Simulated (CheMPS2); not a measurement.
# Br2 (bromine) at DMRG/STO-6G

Aim: the energy change on altering one bond length of Br2 (bromine) at DMRG/STO-6G, from 2 runs. 

Program for the calculation: CheMPS2 1.8.12.

5 further runs of the same task are left out: 2 that didn't finish, 3 set aside as unsound or not needed.

**Experimental background.**

Measured properties of the free Br₂ molecule

All values concern gaseous Br₂, and all except those from [15] are compiled in reference works. The equilibrium bond length of the ground state, from molecular spectroscopy, is 228.10 pm [2]. The rotational constants are Bₑ = 0.082107 cm⁻¹ and B₀ = 0.081948 cm⁻¹ [6]. For ⁷⁹Br₂ the harmonic wavenumber ωₑ is 325.321 cm⁻¹ from molecular spectroscopy [2] and 325.26 ± 0.1 cm⁻¹ from resonance Raman scattering of the gas [7]. Another compiled harmonic value is 323.2 cm⁻¹ [8]. The isotopologue matters at this level, since ωₑ of ⁷⁹Br⁸¹Br lies about 2 cm⁻¹ below that of ⁷⁹Br₂.

The spectroscopic dissociation energy D₀ is 1.9707 eV [2]. Spin-orbit coupling stabilises the separated atoms more than the molecule and lowers this energy by roughly 0.3 eV, which is decisive for a calculation that omits it; zero-point motion takes off a further 0.02 eV. At 298 K the bond dissociation energy is given as 46.1 kcal/mol [1] and 193 kJ/mol [3], which agree after conversion.

The formation enthalpy of the gas is 30.91 kJ/mol at 298 K, relative to liquid bromine [4], and 10.922 ± 0.03 kcal/mol at 0 K [5], where the stable element is solid. Both therefore include the cohesion of a condensed phase.

The first ionisation potential is 10.52 eV [12], and the average dipole polarizability is 7.02 × 10⁻²⁴ cm³ [11].

Two Rydberg states were reached from the ground state by (2+1) REMPI in a supersonic jet in helium, at a rotational temperature of about 25 K. The v = 1 level of [²Π₁/₂]c 5d; 0g⁺ was excited at a two-photon energy of about 81405 cm⁻¹ [15]. For the v = 2 level of [²Π₃/₂]c 6d; 0g⁺ the one-photon energy was 40666.5 cm⁻¹ [15], and the transition takes two such photons. These are energies of single vibronic levels, not vertical excitation energies.

Two other bond lengths are 2.284 Å [10] and an average length of 2.286 Å [9]; the equilibrium length above is the one to compare with a calculated energy minimum.

The electron affinity is less certain. It is given as 2.6 eV [14] and 2.53 eV [13], the latter an older value that later measurements place slightly lower.

An absorption maximum of 483 nm is given for ⁷⁹Br₂ [7]. It belongs to the ³Π(0u⁺) component and is not the maximum of the visible band as a whole, which lies near 415 nm.

Sources

[1] a printed reference work, on bond dissociation energies of gaseous molecules
[2] a printed reference work, on vibration-rotation spectra and constants of diatomic molecules
[3] a printed reference work, on chemical bond energies of small molecules
[4] a printed reference work, on standard thermodynamic data and third law
[5] a printed reference work, on enthalpies of formation of small gas molecules
[6] a printed reference work, on rotational constants and moments of inertia of molecules
[7] a printed reference work, on resonance Raman spectroscopy of diatomic species
[8] a printed reference work, on vibrational spectra and constants of diatomic molecules
[9] a printed reference work, on bond lengths and bond energies of small molecules
[10] a printed reference work, on preparation and properties of halogen fluorides
[11] a printed reference work, on average electric dipole polarizabilities of molecules
[12] a printed reference work, on ionic radii, ionisation potentials and electron affinities
[13] a printed reference work, on electron affinities and ionization energies of molecules
[14] a printed reference work, on molecular dipole moments, polarizabilities and electron affinities
[15] "Predissociation Dynamics of Br2 in the [2Π1/2]c5d; 0g+ and [2Π3/2]c6d; 0g+ Rydberg States by Velocity Map Imaging Study" (2022, doi:10.1021/acsomega.2c02921)

This is context; the session makes no direct comparison.

## (1) Starting point

The species is Br2 (2 atoms), meant as a singlet with charge 0. As SMILES, `BrBr`. The shape is that of a PBE0-D4/def2-TZVP optimisation.

Bond lengths: Br1–Br2 2.281 Å.

## (2) A single-point energy at DMRG/STO-6G

Contents of integrals.py:

```python
from pyscf import ao2mo, cc, dft, gto, mcscf, mp, scf
from pyscf.tools import fcidump

geom = """
Br     0.972980    -0.325390     0.498520
Br    -0.972980     0.325390    -0.498520
"""
mol = gto.M(
    atom=geom,
    basis="sto-6g",
    verbose=3,
)
print("basis functions                = %d" % (mol.nao))
mf = scf.RHF(mol)
mf.conv_tol = 1e-10
mf.max_cycle = 200
mf.kernel()
if not mf.converged:
    mf = mf.newton().run(mf.mo_coeff, mf.mo_occ)
print("SCF energy                     = %.10f" % (mf.e_tot))
ref = mf
pt = mp.MP2(ref, frozen=18).run()
mycc = cc.CCSD(ref, frozen=18)
mycc.max_cycle = 150
mycc.kernel()
print("MP2 total energy               = %.10f" % (pt.e_tot))
if mycc.converged:
    print(f"E(CCSD)                        = {mycc.e_tot:.10f}")
    print("E(CCSD(T))                     = %.10f" % (mycc.e_tot + mycc.ccsd_t()))
    print(f"T1                             = {mycc.get_t1_diagnostic():.4f}")
ks = dft.RKS(mol, xc="tpss").set(conv_tol=1e-9, verbose=3).run()
if ks.converged:
    print("E(TPSS)                        = %.8f" % (ks.e_tot))
ks = dft.RKS(mol, xc="m06l").set(conv_tol=1e-9, verbose=3).run()
if ks.converged:
    print(f"E(M06-L)                       = {ks.e_tot:.8f}")
ks = dft.RKS(mol, xc="tpssh").set(conv_tol=1e-9, verbose=3).run()
if ks.converged:
    print("E(TPSSh)                       = %.8f" % (ks.e_tot))
ks = dft.RKS(mol, xc="blyp").set(conv_tol=1e-9, verbose=3).run()
if ks.converged:
    print("E(BLYP)                        = %.8f" % (ks.e_tot))
ks = dft.RKS(mol, xc="lda,vwn5").set(conv_tol=1e-9, verbose=3).run()
if ks.converged:
    print("E(SVWN5)                       = %.8f" % (ks.e_tot))
cas = mcscf.CASCI(mf, 18, 34)
h1, ecore = cas.get_h1eff()
fcidump.from_integrals("FCIDUMP", h1, cas.get_h2eff(), 18, 34, nuc=ecore, ms=0)
ci = mcscf.CASCI(mf, 18, (17, 17))
ci.fix_spin_(ss=0)
ci.fcisolver.conv_tol = 1e-10
ci.fcisolver.max_cycle = 200
ci.kernel()
print(f"FCI energy                     = {ci.e_tot:.10f}")
```

Contents of dmrg.input:

```
FCIDUMP = FCIDUMP
GROUP = 0
MULTIPLICITY = 1
NELECTRONS = 34
IRREP = 0
EXCITATION = 0
SWEEP_STATES = 200, 300, 400, 400
SWEEP_ENERGY_CONV = 1e-04, 1e-04, 1e-04, 1e-06
SWEEP_MAX_SWEEPS = 3, 4, 4, 6
SWEEP_NOISE_PREFAC = 0.05, 0.05, 0.005, 0.0
SWEEP_DVDSON_RTOL = 3e-04, 3e-04, 3e-04, 3e-05
NOCC = 0
NACT = 18
NVIR = 0
MOLCAS_FIEDLER = TRUE
PRINT_CORR = FALSE
TMP_FOLDER = .
```

Run with:

```bash
python integrals.py && chemps2 --file=dmrg.input
```

What it wrote:

```text
$ python integrals.py
basis functions                = 36
converged SCF energy = -5119.26505364958
SCF energy                     = -5119.2650536496
E(RMP2) = -5119.28126540364  E_corr = -0.0162117540582059
E(SCS-RMP2) = -5119.28450775445  E_corr = -0.0194541048698471
E(CCSD) = -5119.289066605075  E_corr = -0.02401295549512128
MP2 total energy               = -5119.2812654036
E(CCSD)                        = -5119.2890666051
CCSD(T) correction = -1.20967150204396e-19
E(CCSD(T))                     = -5119.2890666051
T1                             = 0.0023
converged SCF energy = -5121.98959003448
E(TPSS)                        = -5121.98959003
converged SCF energy = -5122.44537674128
E(M06-L)                       = -5122.44537674
converged SCF energy = -5122.07441648925
E(TPSSh)                       = -5122.07441649
converged SCF energy = -5121.85686661211
E(BLYP)                        = -5121.85686661
converged SCF energy = -5114.40005749044
E(SVWN5)                       = -5114.40005749
CASCI E = -5119.28906657616  E(CI) = -367.697231817762  S^2 = 0.0000000
FCI energy                     = -5119.2890665762

$ chemps2 --file=dmrg.input

Running chemps2 version 1.8.12 () with the following options:

   FCIDUMP            = FCIDUMP
   GROUP              = c1
   MULTIPLICITY       = 1
   NELECTRONS         = 34
   IRREP              = A
   EXCITATION         = 0
   SWEEP_STATES       = [ 200 ; 300 ; 400 ; 400 ]
   SWEEP_ENERGY_CONV  = [ 0.0001 ; 0.0001 ; 0.0001 ; 1e-06 ]
   SWEEP_MAX_SWEEPS   = [ 3 ; 4 ; 4 ; 6 ]
   SWEEP_NOISE_PREFAC = [ 0.05 ; 0.05 ; 0.005 ; 0 ]
   SWEEP_DVDSON_RTOL  = [ 0.0003 ; 0.0003 ; 0.0003 ; 3e-05 ]
[... 57 lines left out ...]
***     Maximum discarded weight = 0
[... 37 lines left out ...]
***     Maximum discarded weight = 0
[... 7 lines left out ...]
***     Maximum discarded weight = 0
[... 6 lines left out ...]
***     Maximum discarded weight = 0
[... 13 lines left out ...]
***     Minimum energy           = -5118.96869335718
[... 6 lines left out ...]
***     Minimum energy           = -5118.96869335718
[... 8 lines left out ...]
***     Maximum discarded weight during the last sweep     = 0
[... 6 lines left out ...]
***     Maximum discarded weight = 0
[... 6 lines left out ...]
***     Maximum discarded weight = 0
[... 13 lines left out ...]
***     Minimum energy           = -5119.12299753907
[... 6 lines left out ...]
***     Minimum energy           = -5119.28629681199
[... 7 lines left out ...]
***     Minimum energy           = -5119.28897894904
[... 6 lines left out ...]
***     Minimum energy           = -5119.28906231709
***     Maximum discarded weight = 0
***     Energy difference with respect to previous leftright sweep = 0.00276550510079687
******************************************************************
[... 16 site updates ...]
******************************************************************
***  Information on left sweep 2 of instruction 3:
***     Elapsed wall time        = 0.092163 seconds
***     Minimum energy           = -5119.2890661933
***     Maximum discarded weight = 0
******************************************************************
[... 16 site updates ...]
******************************************************************
***  Information on right sweep 2 of instruction 3:
***     Elapsed wall time        = 0.091161 seconds
***     Minimum energy           = -5119.28906654373
***     Maximum discarded weight = 0
***     Energy difference with respect to previous leftright sweep = 4.22664470534073e-06
******************************************************************
[... 16 site updates ...]
******************************************************************
***  Information on left sweep 3 of instruction 3:
***     Elapsed wall time        = 0.091372 seconds
***     Minimum energy           = -5119.28906657293
***     Maximum discarded weight = 0
******************************************************************
[... 16 site updates ...]
******************************************************************
***  Information on right sweep 3 of instruction 3:
***     Elapsed wall time        = 0.089763 seconds
***     Minimum energy           = -5119.28906657529
***     Maximum discarded weight = 0
***     Energy difference with respect to previous leftright sweep = 3.15567376674153e-08
******************************************************************
***  Information on completed instruction 3:
***     The reduced virtual dimension DSU(2)               = 400
***     The total number of reduced MPS variables          = 694
***     Minimum energy encountered during all instructions = -5119.28906657529
***     Minimum energy encountered during the last sweep   = -5119.28906657529
***     Maximum discarded weight during the last sweep     = 0
******************************************************************
```

It took 17 s on 1 thread of Arm Neoverse V1, shared host; peak memory 0.2 GiB.

## (3) The distorted shape: the energy at DMRG/STO-6G

Contents of prepare.py:

```python
from pyscf import ao2mo, cc, dft, gto, mcscf, mp, scf
from pyscf.tools import fcidump

geom = """
Br
Br 1 2.9657
"""
mol = gto.M(
    atom=geom,
    basis="sto-6g",
    verbose=4,
    max_memory=2000,
)
print("basis functions          = %d" % (mol.nao))
mf = scf.RHF(mol)
mf.conv_tol = 1e-10
mf.max_cycle = 200
mf.kernel()
if not mf.converged:
    mf = mf.newton().run(mf.mo_coeff, mf.mo_occ)
print("E(HF)                    = %.10f" % (mf.e_tot))
# MP2, CCSD and CCSD(T) with the same frozen core
ref = mf
pt = mp.MP2(ref, frozen=18).run()
mycc = cc.CCSD(ref, frozen=18)
mycc.max_cycle = 150
mycc.kernel()
print("MP2 total energy         = %.10f" % (pt.e_tot))
if mycc.converged:
    print("E(CCSD)                  = %.10f" % (mycc.e_tot))
    print("E(CCSD(T))               = %.10f" % (mycc.e_tot + mycc.ccsd_t()))
    print(f"T1 diagnostic            = {mycc.get_t1_diagnostic():.4f}")
# a few density functionals on the same geometry and basis
ks = dft.RKS(mol, xc="tpss").set(conv_tol=1e-9, verbose=3).run()
if ks.converged:
    print("E(TPSS)                  = %.8f" % (ks.e_tot))
ks = dft.RKS(mol, xc="m06l").set(conv_tol=1e-9, verbose=3).run()
if ks.converged:
    print("E(M06-L)                 = %.8f" % (ks.e_tot))
ks = dft.RKS(mol, xc="tpssh").set(conv_tol=1e-9, verbose=3).run()
if ks.converged:
    print(f"E(TPSSh)                 = {ks.e_tot:.8f}")
ks = dft.RKS(mol, xc="blyp").set(conv_tol=1e-9, verbose=3).run()
if ks.converged:
    print(f"E(BLYP)                  = {ks.e_tot:.8f}")
ks = dft.RKS(mol, xc="lda,vwn5").set(conv_tol=1e-9, verbose=3).run()
if ks.converged:
    print(f"E(SVWN5)                 = {ks.e_tot:.8f}")
# rotate to MP2 natural orbitals
occ_no, mo = mcscf.addons.make_natural_orbitals(mp.MP2(mf, frozen=18).run())
mf.mo_coeff = mo
# write the integrals of the correlated orbitals
cas = mcscf.CASCI(mf, 18, 34)
h1, ecore = cas.get_h1eff()
fcidump.from_integrals("FCIDUMP", h1, cas.get_h2eff(), 18, 34, nuc=ecore, ms=0)
# FCI check
ci = mcscf.CASCI(mf, 18, (17, 17))
ci.fix_spin_(ss=0)
ci.fcisolver.conv_tol = 1e-10
ci.fcisolver.max_cycle = 200
ci.kernel()
print(f"exact diagonalisation    = {ci.e_tot:.10f}")
```

Contents of chemps2.input:

```
FCIDUMP = FCIDUMP
GROUP = 0
MULTIPLICITY = 1
NELECTRONS = 34
IRREP = 0
EXCITATION = 0
SWEEP_STATES = 25, 50, 100, 200, 200
SWEEP_ENERGY_CONV = 1e-04, 1e-04, 1e-04, 1e-04, 1e-06
SWEEP_MAX_SWEEPS = 2, 3, 4, 2, 6
SWEEP_NOISE_PREFAC = 0.5, 0.05, 0.05, 0.005, 0.0
SWEEP_DVDSON_RTOL = 3e-05, 3e-05, 3e-05, 3e-05, 3e-06
NOCC = 0
NACT = 18
NVIR = 0
MOLCAS_FIEDLER = TRUE
PRINT_CORR = TRUE
TMP_FOLDER = .
```

Run with:

```bash
python prepare.py && chemps2 --file=chemps2.input
```

What it wrote:

```text
$ python prepare.py

[INPUT] verbose = 4
[INPUT] num. atoms = 2
[INPUT] num. electrons = 70
[INPUT] charge = 0
[INPUT] spin (= nelec alpha-beta = 2S) = 0
[INPUT] symmetry False subgroup None
[INPUT] Mole.unit = angstrom
[INPUT] Symbol           X                Y                Z      unit          X                Y                Z       unit  Magmom
[INPUT]  1 Br     0.000000000000   0.000000000000   0.000000000000 AA    0.000000000000   0.000000000000   0.000000000000 Bohr   0.0
[INPUT]  2 Br     2.965700000000   0.000000000000   0.000000000000 AA    5.604360767623   0.000000000000   0.000000000000 Bohr   0.0

nuclear repulsion = 218.579790058671
number of shells = 16
number of NR pGTOs = 216
number of NR cGTOs = 36
basis = sto-6g
ecp = {}
CPU time:         0.59
basis functions          = 36

******** <class 'pyscf.scf.hf.RHF'> ********
method = RHF
initial guess = minao
damping factor = 0
level_shift factor = 0
DIIS = <class 'pyscf.scf.diis.CDIIS'>
diis_start_cycle = 1
diis_space = 8
diis_damp = 0
SCF conv_tol = 1e-10
SCF conv_tol_grad = None
SCF max_cycles = 200
direct_scf = True
direct_scf_tol = 1e-13
chkfile to save SCF result = tmpvy05rdur
max_memory 2000 MB (current use 106 MB)
Set gradient conv threshold to 1e-05
Initial guess from minao.
[... 51 lines left out ...]
MP2 total energy         = -5119.2035762932
[... 46 lines left out ...]
converged SCF energy = -5121.80253198178
[... 117 lines left out ...]
***     Minimum energy           = -5119.20014654275
[... 45 lines left out ...]
***     Minimum energy           = -5119.20016448246
[... 15 lines left out ...]
***     Maximum discarded weight during the last sweep     = 0
[... 13 lines left out ...]
***     Maximum discarded weight = 0
[... 20 lines left out ...]
***     Minimum energy           = -5119.20787060712
[... 14 lines left out ...]
***     Minimum energy           = -5119.21219699975
[... 14 lines left out ...]
***     Minimum energy           = -5119.22340827905
[... 14 lines left out ...]
***     Minimum energy           = -5119.23464563918
[... 15 lines left out ...]
***     Maximum discarded weight = 0
[... 14 lines left out ...]
***     Maximum discarded weight = 0
[... 20 lines left out ...]
***     Minimum energy           = -5119.23722744182
[... 14 lines left out ...]
***     Minimum energy           = -5119.23724854706
[... 14 lines left out ...]
***     Minimum energy           = -5119.23725690479
[... 14 lines left out ...]
***     Minimum energy           = -5119.23726089744
[... 14 lines left out ...]
***     Minimum energy           = -5119.23726289127
[... 14 lines left out ...]
***     Minimum energy           = -5119.23726390173
[... 15 lines left out ...]
***     Maximum discarded weight during the last sweep     = 0
[... 101 lines left out ...]
--------------------------------------------------------
Singlet diradical correlation function = < d_i,up d_j,down > + < d_i,down d_j,up > - < d_i,up > * < d_j,down > - < d_i,down > * < d_j,up >
Hamiltonian index order is used!

   Columns 1 to 8

   -0.000000    0.000000    0.000000    0.000000    0.000000    0.000000   -0.000000    0.000000
    0.000000   -0.000000   -0.000000   -0.000000    0.000000    0.000000   -0.000000   -0.000000
    0.000000   -0.000000   -0.000000    0.000000   -0.000000   -0.000000    0.000000    0.000000
[... 14 lines of this table left out ...]
   -0.000000   -0.000000   -0.000000    0.000000   -0.000000   -0.000000    0.000000    0.000000

   Columns 9 to 16

    0.000000   -0.000000    0.000000    0.000000   -0.000000   -0.000000    0.000000   -0.000000
    0.000000   -0.000000    0.000000    0.000000   -0.000000   -0.000000    0.000000   -0.000000
   -0.000000    0.000000   -0.000000   -0.000000    0.000000    0.000000   -0.000000   -0.000000
[... 14 lines of this table left out ...]
   -0.000000    0.000000   -0.000000   -0.000000    0.000008    0.000001   -0.000000    0.001232

   Columns 17 to 18

    0.000000   -0.000000
    0.000000   -0.000000
   -0.000000   -0.000000
[... 14 lines of this table left out ...]
   -0.000000   -0.000001

--------------------------------------------------------
Two-orbital mutual information = 0.5 * ( s1(i) + s1(j) - s2(i,j) ) * ( 1 - delta(i,j) )
Hamiltonian index order is used!

   Columns 1 to 8

    0           0.000000    0.000000    0.000000    0.000000    0.000000    0.000000    0.000000
    0.000000    0           0.000000    0.000000    0.000000    0.000000    0.000000    0.000000
    0.000000    0.000000    0           0.000000    0.000000    0.000000    0.000000    0.000000
[... 14 lines of this table left out ...]
    0.000000    0.000000    0.000000    0.000000    0.000001    0.000001    0.000001    0.000001

   Columns 9 to 16

    0.000000    0.000000    0.000000    0.000000    0.000000    0.000000    0.000000    0.000000
    0.000000    0.000000    0.000000    0.000000    0.000000    0.000000    0.000000    0.000000
    0.000000    0.000000    0.000000    0.000000    0.000000    0.000000    0.000000    0.000000
[... 14 lines of this table left out ...]
    0.000002    0.000002    0.000158    0.000210    0.006637    0.006331    0.000714    0.012925

   Columns 17 to 18

    0.000000    0.000000
    0.000000    0.000000
    0.000000    0.000000
[... 12 lines of this table left out ...]
    0.002035    0.012925
    0           0.462489
    0.462489    0

--------------------------------------------------------
```

Wall time 16 s (1 thread of Arm Neoverse V1, shared host); peak memory 0.2 GiB.

## (4) Outcome

Level: DMRG/STO-6G, 18 core orbitals frozen.

| quantity | value |
| --- | --- |
| run 1, DMRG/STO-6G: total energy | -5119.28907 Eh |
| run 1, DMRG/STO-6G: T1 diagnostic of the CCSD step | 0.002 |
| distorted shape: total energy | -5119.23726 Eh |
| distorted shape: T1 diagnostic of the CCSD step | 0.005 |
| energy change with the Br1–Br2 bond stretched from 2.281 to 2.966 Å | 1.410 eV |

What this shows: With the Br1–Br2 bond stretched from 2.281 to 2.966 Å the energy rises by 1.41 eV (136 kJ/mol). The first shape isn't relaxed at this level, so the change isn't measured from a minimum. The minimal basis adds a large error of its own.
